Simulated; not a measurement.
**ClH: harmonic frequencies at the relaxed geometry in Python**

At which frequencies does ClH vibrate? Wanted for ClH: harmonic frequencies at the relaxed geometry.

Program: an electronic-structure code, driven from Python. Level of theory: MP2/def2-TZVP. These are calculated values, not measurements.

### Step 1. Starting point

Bond lengths: Cl1–H2 1.376 Å.

The script reads clh.xyz:

```xyz
2

Cl    0.68780    0.00000    0.00000
H    -0.68780    0.00000    0.00000
```

### Step 2. The code

Contents of freq.py:

```python
"""Vibrations of ClH."""

import dft as az
import numpy as np


def main() -> None:
    molecule = az.Crystal.molecule_from_extxyz("clh.xyz")

    base = molecule.calculation().basis(gaussian="def2-TZVP").correlation("mp2")
    symbols = [site.symbol for site in molecule.cartesian_sites]
    start = np.array([site.position_ang for site in molecule.cartesian_sites], dtype=float)
    r = base.relax(force_tolerance=0.003).run(threads=1).report
    end = np.array(r["positions_ang"])

    print("final positions (A) and the move of each atom")
    for symbol, xyz, old in zip(symbols, end, start):
        print(f"{symbol:2s} {xyz[0]:10.5f} {xyz[1]:10.5f} {xyz[2]:10.5f}   {np.linalg.norm(xyz - old):7.4f}")

    # same settings at the minimum
    minimum = az.Crystal.molecule()
    for symbol, place in zip(symbols, end):
        minimum = minimum.atom(symbol, place.tolist())
    vibrating = minimum.calculation()
    vibrating = vibrating.basis(gaussian="def2-TZVP").correlation("mp2")
    vibrating = vibrating.phonons(temperatures=(200, 600, 100))
    vib = vibrating.run(threads=1).report["vibrations"]
    sums = vib["harmonic_sums"]
    modes = [m["omega_inv_cm"] for m in sums["modes_at_gamma"] if m["rigid_motion"] == "no"]
    for number, w in enumerate(modes, start=1):
        print(f"mode {number:2d} {w:9.1f} 1/cm {w / 8065.544 * 1000:8.2f} meV")
    print("imaginary modes:", sum(w < 0 for w in modes), " zero-point energy:", round(sums["zero_point_energy_ev"], 4), "eV")
    print("T (K)   F_vib (eV)   S_vib (meV/K)   C_vib (meV/K)")
    for row in zip(sums["temperatures_k"], sums["vibrational_free_energy_ev"], vib["entropy_ev_per_k"], vib["heat_capacity_ev_per_k"]):
        print(f"{row[0]:6.1f} {row[1]:11.4f} {1000 * row[2]:13.4f} {1000 * row[3]:15.4f}")


if __name__ == "__main__":
    main()
```

### Step 3. The input behind the calls

The package turns the script's settings into the engine's input (first run):

```yaml
crystal:
  periodic: [false, false, false]
  atoms:
    - { symbol: Cl, position_ang: [0.6878, 0.0, 0.0] }
    - { symbol: H, position_ang: [-0.6878, 0.0, 0.0] }
basis:
  gaussian:
    orbitals: def2-TZVP
correlation:
  method: mp2
relax:
  f_tol: 0.003
```

### Step 4. The run

Launch:

```bash
$ python freq.py
```

Without the output at hand: what should come out? Wanted: moves of the relaxation of run 1; energy gained in run 1; last largest force component of run 1; highest frequency; imaginary modes; zero-point energy.

The runs gave:

| quantity | value |
| --- | --- |
| runs compared | 2 |
| moves of the relaxation of run 1 | 4 |
| energy gained in run 1 | 0.141 eV |
| last largest force component of run 1 | 0.0003 eV/Å |
| highest frequency | 3041 cm⁻¹ |
| imaginary modes | 0 |
| zero-point energy | 0.189 eV |

In words: The relaxed geometry gives a rotational constant B of 10.587 cm⁻¹ for the commonest isotopes; measured is 10.59 cm⁻¹ (a printed reference work, textbook), a miss of -0.0 %. Run 1: The relaxation took 4 moves; the largest shift is 0.050 Å. The one frequency is real, so the geometry is a minimum. Against the measured frequency of ClH, 2906.25 cm⁻¹ (“Vibration-Rotation Structure in Absorption Bands for the Calibration of Spectrometers From 2 to 16 Microns”, 1960, pmc:5287025), the calculated 3041 cm⁻¹ is off by +4.6 %. 2 values of this kind are on record in papers (2904.12 to 2906.25 cm⁻¹); this one was drawn at random among those near their median, those with a stated uncertainty first. The calculated value is harmonic. The frequencies are harmonic and unscaled, in a modest basis.

**Sources of the measured values.**

From a printed reference work, textbook, for the gas of ClH: rotational constant 10.59 cm⁻¹.

“Vibration-Rotation Structure in Absorption Bands for the Calibration of Spectrometers From 2 to 16 Microns”, 1960, pmc:5287025 reports, for the gas of ClH: vibrational band 2906.25 ± 0.03 cm⁻¹.

Timing: 3 timed runs behind this (inputs of 2 atoms) needed 1.4 to 4.5 s of wall time each, on one thread of Arm Neoverse V1. The hosts were shared, and the program was a development build.
